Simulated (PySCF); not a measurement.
**SF2 (sulfur difluoride): CCSD(T)/STO-3G**

What is the vertical singlet–triplet gap of SF2 (sulfur difluoride) at CCSD(T)/STO-3G? 

Program for the calculation: PySCF 2.14.0.

**Experimental background.**

Sulfur difluoride (SF$_2$), free molecule

Sulfur difluoride is a bent triatomic molecule with a singlet ground state, $\tilde{X}\,^1A_1$ [5]. The data below refer to the gas, except for one set of vibrational frequencies measured in a matrix.

Microwave spectroscopy gives an S–F bond length of $1.5921$ Å and an F–S–F angle of $98.20^\circ$, as compiled in a reference work [2]. A second compilation lists $158.8$ pm and $98^\circ$ [1]. The two lengths differ by about $0.4$ pm, while the angles agree to the nearest degree.

The electric dipole moment is tabulated as $3.50 \times 10^{-30}$ C m [3] and as $1.05$ D [4], which are the same value to the precision quoted.

For the vibrational fundamentals of the ground state, a compilation of gas-phase spectroscopy gives $840$ cm$^{-1}$ for the symmetric stretch $\nu_1$, $357$ cm$^{-1}$ for the bend $\nu_2$ and $809$ cm$^{-1}$ for the antisymmetric stretch $\nu_3$ [7]. Later high-resolution work on the gas places $\nu_3$ a few wavenumbers higher. Compiled values for the matrix-isolated molecule are $825.4$, $357.5$ and $799.2$ cm$^{-1}$ in the same order [6]. The matrix values of the two stretches are thus lower by about $15$ and $10$ cm$^{-1}$, whereas the bend is almost unchanged. Anharmonicity puts the observed stretching fundamentals below the corresponding harmonic frequencies, by roughly $10$ cm$^{-1}$.

Three $5p$ Rydberg states have been observed by mass-selective (3+1) resonance-enhanced multiphoton ionization of $^{32}$SF$_2$, made by a pulsed discharge through SF$_6$ and argon in a molecular beam [5]. Their 0–0 band origins, given as three-photon energies above the vibrationless level of the ground state, are $71837$ cm$^{-1}$ for $\tilde{K}(5p_1)$, $72134$ cm$^{-1}$ for $\tilde{L}(5p_2)$ and $72336$ cm$^{-1}$ for $\tilde{M}(5p_3)$ [5]. These are energies between vibrational levels, and neither vertical excitation energies nor maxima of one-photon absorption. The symmetric S–F stretch, read from the band intervals of each progression, is $915$ cm$^{-1}$ in $\tilde{K}$, $912$ cm$^{-1}$ in $\tilde{L}$ and $926$ cm$^{-1}$ in $\tilde{M}$ [5]. These three frequencies describe the excited states and are to be compared with calculations on those states, not on the ground state.

Sources

[1] a printed reference work, on bonding and geometry of period 3 fluorides
[2] a printed reference work, on gas-phase molecular structures of inorganic molecules
[3] a printed reference work, on dipole and quadrupole moments of gas molecules
[4] a printed reference work, on electric dipole moments of small molecules
[5] "Observation of the 5p Rydberg states of sulfur difluoride radical by resonance-enhanced multiphoton ionization spectroscopy" (2008, arXiv:0808.1200)
[6] a printed reference work, on vibrational frequencies of triatomic metal halide molecules
[7] a printed reference work, on vibrational frequencies of triatomic metal halides

The runs below aren't set against these values.

**1. The system as given**

The species is SF2 (3 atoms), meant as a singlet with charge 0. As SMILES, `FSF`. The shape is that of a GFN2-xTB optimisation.

Bond lengths: F1–S2 1.632 Å, S2–F3 1.632 Å. Angles: F1–S2–F3 97.2°.

**2. The energy at CCSD(T)/STO-3G**

Input file run.py:

```python
from pyscf import gto, scf, cc

system = gto.M(
    atom=[
    ('F', (0.454740, 1.131520, 0.375070)),
    ('S', (-0.626960, 0.131720, -0.328340)),
    ('F', (0.172220, -1.263230, -0.046730)),
],
    basis='sto-3g',
    max_memory=1860,
    verbose=3,
    spin=0,
)

mf = scf.RHF(system)
mf.conv_tol = 1e-10
mf.kernel()
if not mf.converged:
    mf = mf.newton().run(mf.mo_coeff, mf.mo_occ)

mycc = cc.CCSD(mf, frozen=7)
mycc.kernel()
e_t = mycc.ccsd_t()
energy = mycc.e_tot + e_t
print('Final energy', energy)
```

Started as:

```bash
$ OMP_NUM_THREADS=1 python run.py
```

The program printed:

```text
converged SCF energy = -589.173981520457
E(CCSD) = -589.2566942837243  E_corr = -0.08271276326721372
CCSD(T) correction = -0.00154432841049477
Final energy -589.2582386121348
```

It took 0.64 s on 1 thread of Arm Neoverse V2, shared host; peak memory 0.1 GiB.

**3. The triplet**

Input file run.py:

```python
from pyscf import gto, cc

mol = gto.Mole()
mol.atom = [
    ('F', (0.454740, 1.131520, 0.375070)),
    ('S', (-0.626960, 0.131720, -0.328340)),
    ('F', (0.172220, -1.263230, -0.046730)),
]
mol.basis = 'sto-3g'
mol.spin = 2
mol.max_memory = 1860
mol.verbose = 3
mol.build()

myscf = mol.UHF()
myscf.conv_tol = 1e-10
myscf.kernel()
if not myscf.converged:
    myscf = myscf.newton().run(myscf.mo_coeff, myscf.mo_occ)

mycc = cc.CCSD(myscf, frozen=7)
mycc.kernel()
e_t = mycc.ccsd_t()
etot = mycc.e_tot + e_t
print('E = %.10f Eh' % etot)
```

Started as:

```bash
$ OMP_NUM_THREADS=1 python run.py
```

The program printed:

```text
WARN: HOMO 0.0533122945457592 >= LUMO -0.215910992870429

converged SCF energy = -588.986937979879  <S^2> = 2.0745846  2S+1 = 3.0493177
E(UCCSD) = -589.0692916919263  E_corr = -0.08235371204677369
UCCSD(T) correction = -0.00705304161584141
E = -589.0763447335 Eh
```

Wall time 0.79 s (1 thread of Arm Neoverse V2, shared host); peak memory 0.12 GiB.

**4. Results**

Level: CCSD(T)/STO-3G, 7 core orbitals frozen.

```
                                                           quantity          value
                                              singlet: total energy  -589.25824 Eh
                      singlet: dipole moment (Hartree–Fock density)         0.75 D
                       singlet: HOMO energy (Hartree–Fock orbitals)       -7.46 eV
                       singlet: LUMO energy (Hartree–Fock orbitals)        9.77 eV
                     singlet: HOMO–LUMO gap (Hartree–Fock orbitals)       17.23 eV
               singlet: correlation energy (7 core orbitals frozen)      -84.3 mEh
                                            singlet: (T) correction      -1.54 mEh
                                             singlet: T1 diagnostic          0.010
                                              triplet: total energy  -589.07634 Eh
                      triplet: dipole moment (Hartree–Fock density)         1.01 D
triplet: HOMO energy (Hartree–Fock orbitals) (highest over α and β)       -2.45 eV
 triplet: LUMO energy (Hartree–Fock orbitals) (lowest over α and β)        4.63 eV
               triplet: correlation energy (7 core orbitals frozen)      -89.4 mEh
                                            triplet: (T) correction      -7.05 mEh
                         triplet: ⟨S²⟩ of the reference determinant          2.075
                                             triplet: T1 diagnostic          0.034
                   vertical energy of the triplet above the singlet       4.950 eV
```

In words: At this shape the triplet lies 4.95 eV (478 kJ/mol) above the singlet. In a minimal basis such a difference can be off by several eV, whatever the method. The triples (singlet) make up 1.8 % of the correlation energy. The triples (triplet) make up 7.9 % of the correlation energy.
